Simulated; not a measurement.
# CH3I: harmonic frequencies at the relaxed geometry in Python

At which frequencies does CH3I vibrate? The task is harmonic frequencies at the relaxed geometry, for CH3I.

Computed with an electronic-structure code through its Python package. Level of theory: B3LYP/def2-SVP.

**Measured values to compare with.**

The most precise values here come from optical frequency comb Fourier transform spectroscopy of the vapour in a multipass cell at 296 K. A fit to the ν₄ band, the degenerate asymmetric C–H stretch, places its origin at 3060.07846 ± 0.00003 cm⁻¹ [1]. The hot band ν₃+ν₄−ν₃ has its origin at 3062.04686 ± 0.00005 cm⁻¹ [1]; it starts from a molecule already excited in ν₃, the C–I stretch, and so is not a fundamental. The same fits give A = 5.144014 ± 0.000002 and B = 0.25033919 ± 0.00000003 cm⁻¹ for the v₄ = 1 state, and A = 5.147074 ± 0.000009 and B = 0.24852518 ± 0.00000002 cm⁻¹ for v₃ = v₄ = 1 [1]. These are constants of vibrationally excited states; for the ground state, a reference work gives B₀ = 0.250217 cm⁻¹ [3], and the 7501.31 MHz of another [2] is the same value in other units. The symmetric stretch ν₁ is centred at 2971 cm⁻¹ in the comb spectrum [1], against a compiled 2953.2 cm⁻¹ [3]; Fermi resonance with 2ν₅, and the way it is allowed for, may explain the difference. The other compiled fundamentals are ν₂ = 1250.8, ν₃ = 533.2, ν₅ = 1438.2 and ν₆ = 882.7 cm⁻¹, with ν₄ at 3060.3 cm⁻¹ [3].

The remaining values are taken from reference works and are not offered as fine tests. The C–H bond length is listed as 1.100 ± 0.01 Å, a dated value that is probably too long, and the C–I length as 2.140 ± 0.005 Å, both from spectroscopy [4]; another reference work gives 2.132 Å for C–I [5]. The dipole moment is given as 1.62 D [7] and, in an older value, as 1.59 D [6]. An older mean polarisability is 7.29 × 10⁻²⁴ cm³ [13]. The first ionisation energy is listed as 9.538 eV [3], and photoelectron values are 9.54 eV (vertical, e orbital) and 9.55 eV (adiabatic, to the ²E₃/₂ cation) [8]; the order of the last two is not significant at this precision. The A–X absorption continuum peaks at 38600 cm⁻¹ [3]. The C–I bond strength is 239 kJ/mol [11], or about 2.5 eV, while an old thermochemical value of 2.33 eV [3] appears too low. Relative to a static calculation without spin–orbit coupling, the C–H stretching fundamentals lie roughly 4 % below the harmonic wavenumbers, and spin–orbit coupling lowers both the first ionisation energy and the C–I dissociation energy by roughly 0.3 eV, the latter being lowered by a further 0.2 eV or so by zero-point motion. The gas-phase enthalpy of formation is 14.4 kJ/mol [10] and the proton affinity 691.7 kJ/mol [9]. The ¹²⁷I quadrupole coupling constant in the gas is −1934 MHz, and −1929 MHz in the deuterated species [12].

Sources

[1] "Line Positions and Intensities of the {\nu}$_4$ Band of Methyl Iodide Using Mid-Infrared Optical Frequency Comb Fourier Transform Spectroscopy" (2020, arXiv:2007.03718)
[2] a printed reference work, on rotational energy levels of symmetric rotor molecules
[3] a printed reference work, on electronic states and constants of methyl halide molecules
[4] a printed reference work, on bond lengths and angles of small carbon compounds
[5] a printed reference work, on hydrolysis kinetics and structure of acyl halides
[6] a printed reference work, on direct reactions of metals with organic halides
[7] a printed reference work, on permittivity and dipole moments of gases
[8] a printed reference work, on ionization energies of small gas-phase molecules
[9] a printed reference work, on gas-phase proton affinities of small molecules
[10] a printed reference work, on standard thermodynamic properties of chemical substances
[11] a printed reference work, on naming, properties and preparation of alkyl halides
[12] a printed reference work, on iodine nuclear quadrupole resonance frequencies and coupling constants
[13] a printed reference work, on dielectric and polar properties of organic molecules

Compared below:

A printed reference work, data compilation reports, for the gas of CH3I: rotational constant 0.250217 cm⁻¹.

The runs below are set against these values where they give the same quantity.

## Step 1: Starting point

Bond lengths: C1–I2 2.112 Å, C1–H3 1.094 Å, C1–H4 1.094 Å, C1–H5 1.094 Å. Angles: I2–C1–H3 111.1°, I2–C1–H4 111.1°, I2–C1–H5 111.1°, H3–C1–H4 107.8°, H3–C1–H5 107.8°, H4–C1–H5 107.8°.

No structure file is read: the coordinates are typed or built in the script.

## Step 2: The code

Contents of freq.py:

```python
# -*- coding: utf-8 -*-
"""Harmonic frequencies of CH3I at its relaxed geometry."""

import itertools
import logging
import sys

import dft as az
from ase import Atoms
from ase.data import atomic_numbers, covalent_radii
from ase.thermochemistry import IdealGasThermo
import numpy as np

logging.basicConfig(stream=sys.stdout, format="[%(levelname)s] %(message)s")
log = logging.getLogger("calc")
log.setLevel(logging.INFO)

BASIS_SET = "def2-SVP"
FUNCTIONAL = "b3lyp"


def main():
    geometry_ang = [
        ("C", (-0.1861, -0.0041, -0.0048)),
        ("I", (1.9249, 0.0423, 0.0493)),
        ("H", (-0.5456, -0.7901, -0.6757)),
        ("H", (-0.6013, -0.1968, 0.9891)),
        ("H", (-0.5919, 0.9487, -0.3579)),
    ]
    ch3i = az.Crystal.molecule()
    for symbol, xyz in geometry_ang:
        ch3i = ch3i.atom(symbol, xyz)

    setup = (
        ch3i.calculation()
        .basis(gaussian=BASIS_SET)
        .functional(FUNCTIONAL)
    )
    symbols = [site.symbol for site in ch3i.cartesian_sites]
    start = np.array([site.position_ang for site in ch3i.cartesian_sites], dtype=float)
    def progress(event):
        if event["event"] == "relax_step":
            row = event["data"]
            log.info(f"step {row['step']:3d}  E = {row['lagrangian_ev']:.6f} eV  largest force component {row['allowed_force_max_ev_ang']:.4f} eV/A")


    report = setup.relax(force_tolerance=0.003, max_steps=100).session().plan().execute(on_event=progress).report
    end = np.array(report["positions_ang"])

    # pairs closer than 1.2 times the sum of covalent radii, before or after
    radius = [covalent_radii[atomic_numbers[s]] for s in symbols]
    span = lambda where, i, j: np.linalg.norm(where[i] - where[j])
    bonded = [(i, j) for i, j in itertools.combinations(range(len(symbols)), 2) if min(span(start, i, j), span(end, i, j)) < 1.2 * (radius[i] + radius[j])]
    log.info("pair        before    after (A)")
    for i, j in bonded:
        print(f"{symbols[i]}{i}-{symbols[j]}{j}".ljust(10), f"{span(start, i, j):8.4f} {span(end, i, j):8.4f}")
    for first, second in list(itertools.combinations(bonded, 2)):
        shared = set(first) & set(second)
        if shared and symbols[(j := shared.pop())] != "H":
            i, k = sorted((set(first) | set(second)) - {j})
            u, v = end[i] - end[j], end[k] - end[j]
            angle = np.degrees(np.arccos(np.clip(u @ v / np.linalg.norm(u) / np.linalg.norm(v), -1, 1)))
            log.info(f"final angle {symbols[i]}{i}-{symbols[j]}{j}-{symbols[k]}{k}: {angle:.2f} deg")

    # frequencies need a stationary point, so they are taken at the relaxed geometry
    minimum = az.Crystal.molecule()
    for symbol, place in zip(symbols, end):
        minimum = minimum.atom(symbol, place.tolist())
    vibrating = minimum.calculation()
    vibrating = vibrating.basis(gaussian=BASIS_SET)
    vibrating = vibrating.functional(FUNCTIONAL)
    vibrating = vibrating.phonons(temperatures=(298.15, 498.15, 100))
    vib = vibrating.run(threads=1).report["vibrations"]
    sums = vib["harmonic_sums"]
    modes = [m["omega_inv_cm"] for m in sums["modes_at_gamma"] if m["rigid_motion"] == "no"]
    for number, w in enumerate(modes, start=1):
        log.info(f"mode {number:2d} {w:9.1f} 1/cm {w / 8065.544 * 1000:8.2f} meV")
    print("imaginary modes:", sum(w < 0 for w in modes), " zero-point energy:", round(sums["zero_point_energy_ev"], 4), "eV")
    # rigid rotor and ideal gas, symmetry number taken as one
    gas = IdealGasThermo(vib_energies=[w / 8065.544 for w in modes if w > 0], geometry="linear" if len(modes) == 3 * len(symbols) - 5 else "nonlinear",
                         atoms=Atoms(symbols, positions=end), symmetrynumber=1, spin=0.0)
    log.info(f"H(298 K) - E = {gas.get_enthalpy(298.15, verbose=False):.4f} eV")
    log.info(f"S(298 K, 1 bar) = {96485.33 * gas.get_entropy(298.15, 1e5, verbose=False):.1f} J/(mol K) with symmetry number 1")


if __name__ == "__main__":
    main()
```

## Step 3: The input behind the calls

The package turns the script's settings into the engine's input (first run):

```yaml
crystal:
  periodic: [false, false, false]
  atoms:
    - { symbol: C, position_ang: [-0.1861, -0.0041, -0.0048] }
    - { symbol: I, position_ang: [1.9249, 0.0423, 0.0493] }
    - { symbol: H, position_ang: [-0.5456, -0.7901, -0.6757] }
    - { symbol: H, position_ang: [-0.6013, -0.1968, 0.9891] }
    - { symbol: H, position_ang: [-0.5919, 0.9487, -0.3579] }
basis:
  gaussian:
    orbitals: def2-SVP
hamiltonian:
  xc: b3lyp
relax:
  f_tol: 0.003
  max_steps: 100
```

## Step 4: Running it

The run is started by

```sh
$ python freq.py
```

What it wrote:

```text
[INFO] step   1  E = -9188.543095 eV  largest force component 1.1843 eV/A
[INFO] step   2  E = -9188.582332 eV  largest force component 0.3462 eV/A
[INFO] step   3  E = -9188.584617 eV  largest force component 0.0376 eV/A
[INFO] step   4  E = -9188.584682 eV  largest force component 0.0033 eV/A
[INFO] step   5  E = -9188.584683 eV  largest force component 0.0035 eV/A
[INFO] step   6  E = -9188.584683 eV  largest force component 0.0001 eV/A
[INFO] pair        before    after (A)
C0-I1        2.1122   2.1696
C0-H2        1.0941   1.0952
C0-H3        1.0942   1.0952
C0-H4        1.0942   1.0952
[INFO] final angle I1-C0-H2: 107.64 deg
[INFO] final angle I1-C0-H3: 107.64 deg
[INFO] final angle I1-C0-H4: 107.65 deg
[INFO] final angle H2-C0-H3: 111.23 deg
[INFO] final angle H2-C0-H4: 111.24 deg
[INFO] final angle H3-C0-H4: 111.24 deg
[INFO] mode  1     520.7 1/cm    64.56 meV
[INFO] mode  2     879.0 1/cm   108.99 meV
[INFO] mode  3     879.1 1/cm   108.99 meV
[INFO] mode  4    1259.6 1/cm   156.17 meV
[INFO] mode  5    1441.4 1/cm   178.71 meV
[INFO] mode  6    1441.4 1/cm   178.71 meV
[INFO] mode  7    3080.2 1/cm   381.90 meV
[INFO] mode  8    3211.0 1/cm   398.11 meV
[INFO] mode  9    3211.0 1/cm   398.11 meV
imaginary modes: 0  zero-point energy: 0.9871 eV
[INFO] H(298 K) - E = 1.0995 eV
[INFO] S(298 K, 1 bar) = 263.4 J/(mol K) with symmetry number 1
```

It took 42 s on 1 thread of Intel Xeon 6975P-C (Granite Rapids), shared host; peak memory 0.24 GiB.

## Step 5: Inputs of later runs

The engine's inputs for the other runs:

Run 2, against run 1:

```diff
@@ -4,5 +4,5 @@
-    - { symbol: C, position_ang: [-0.1861, -0.0041, -0.0048] }
-    - { symbol: I, position_ang: [1.9249, 0.0423, 0.0493] }
-    - { symbol: H, position_ang: [-0.5456, -0.7901, -0.6757] }
-    - { symbol: H, position_ang: [-0.6013, -0.1968, 0.9891] }
-    - { symbol: H, position_ang: [-0.5919, 0.9487, -0.3579] }
+    - { symbol: C, position_ang: [-0.2346036860953475, -0.00514671061577935, -0.006008654312244015] }
+    - { symbol: I, position_ang: [1.9337522611231381, 0.0424684329229512, 0.04953460952368495] }
+    - { symbol: H, position_ang: [-0.5316043569436681, -0.8072000513638758, -0.6901485678477781] }
+    - { symbol: H, position_ang: [-0.5885415235090381, -0.20062132441796549, 1.011863959333262] }
+    - { symbol: H, position_ang: [-0.5790026945750839, 0.9704996534746695, -0.3652413466969246] }
@@ -14,3 +14,5 @@
-relax:
-  f_tol: 0.003
-  max_steps: 100
+phonons:
+  temperatures:
+    t_min: 298.15
+    t_max: 498.15
+    t_step: 100.0
```

Lines on the test bed's own set-up are left out of the output.

A comment line of the script is reworded here; the code is as run.

## Step 6: The runs side by side

From the records of these 2 runs:

```csv
run,kind of run,energy from run 1 (eV),SCF cycles in all,CPU time (s)
1,relaxation,0.0000,54,7.9
2,phonons,0.0000,193,32
```

## Step 7: Path of the relaxation of run 1

Relaxation path:

| step | energy from step 1 (eV) | largest force component (eV/Å) |
| --- | --- | --- |
| 1 | 0.0000 | 1.1843 |
| 2 | -0.0392 | 0.3462 |
| 3 | -0.0415 | 0.0376 |
| 4 | -0.0416 | 0.0033 |
| 5 | -0.0416 | 0.0035 |
| 6 | -0.0416 | 0.0001 |

Step 1 is the start.

Before: Bond lengths: C1–I2 2.112 Å, C1–H3 1.094 Å, C1–H4 1.094 Å, C1–H5 1.094 Å. Angles: I2–C1–H3 111.1°, I2–C1–H4 111.1°, I2–C1–H5 111.1°, H3–C1–H4 107.8°, H3–C1–H5 107.8°, H4–C1–H5 107.8°.

After: Bond lengths: C1–I2 2.170 Å, C1–H3 1.095 Å, C1–H4 1.095 Å, C1–H5 1.095 Å. Angles: I2–C1–H3 107.6°, I2–C1–H4 107.6°, I2–C1–H5 107.6°, H3–C1–H4 111.2°, H3–C1–H5 111.2°, H4–C1–H5 111.2°.

## Step 8: Vibrations

Frequencies (cm⁻¹; negative: imaginary): 521, 879, 879, 1260, 1441, 1441, 3080, 3211, 3211.

## Step 9: Outcome

| quantity | value |
| --- | --- |
| runs compared | 2 |
| moves of the relaxation of run 1 | 5 |
| energy gained in run 1 | 0.042 eV |
| last largest force component of run 1 | 0.0001 eV/Å |
| highest frequency | 3211 cm⁻¹ |
| imaginary modes | 0 |
| zero-point energy | 0.987 eV |

**Reading.** In CPU time, run 2 (phonons) cost about 4.1 times as much as run 1 (relaxation). The relaxed geometry gives a rotational constant B of 0.24396 cm⁻¹ for the commonest isotopes; measured is 0.250217 cm⁻¹ (a printed reference work, data compilation), a miss of -2.5 %. Ground-state constants hold zero-point motion. Run 1: After 5 moves the largest shift is 0.049 Å, of atom 1 (C). All frequencies are real, so the geometry is a minimum. The values are harmonic; measured fundamentals also hold anharmonic shifts, mostly downward for stretches. Reading the output:
- The frequencies are harmonic and unscaled, in a modest basis. 
- def2 sets replace the cores of elements past krypton by effective core potentials.
- b3lyp holds the VWN-RPA fit, as in Gaussian; the form of ORCA and Turbomole is b3lyp5.
- The entropy takes a symmetry number of 1; a symmetric molecule's is lower by R ln(sigma).
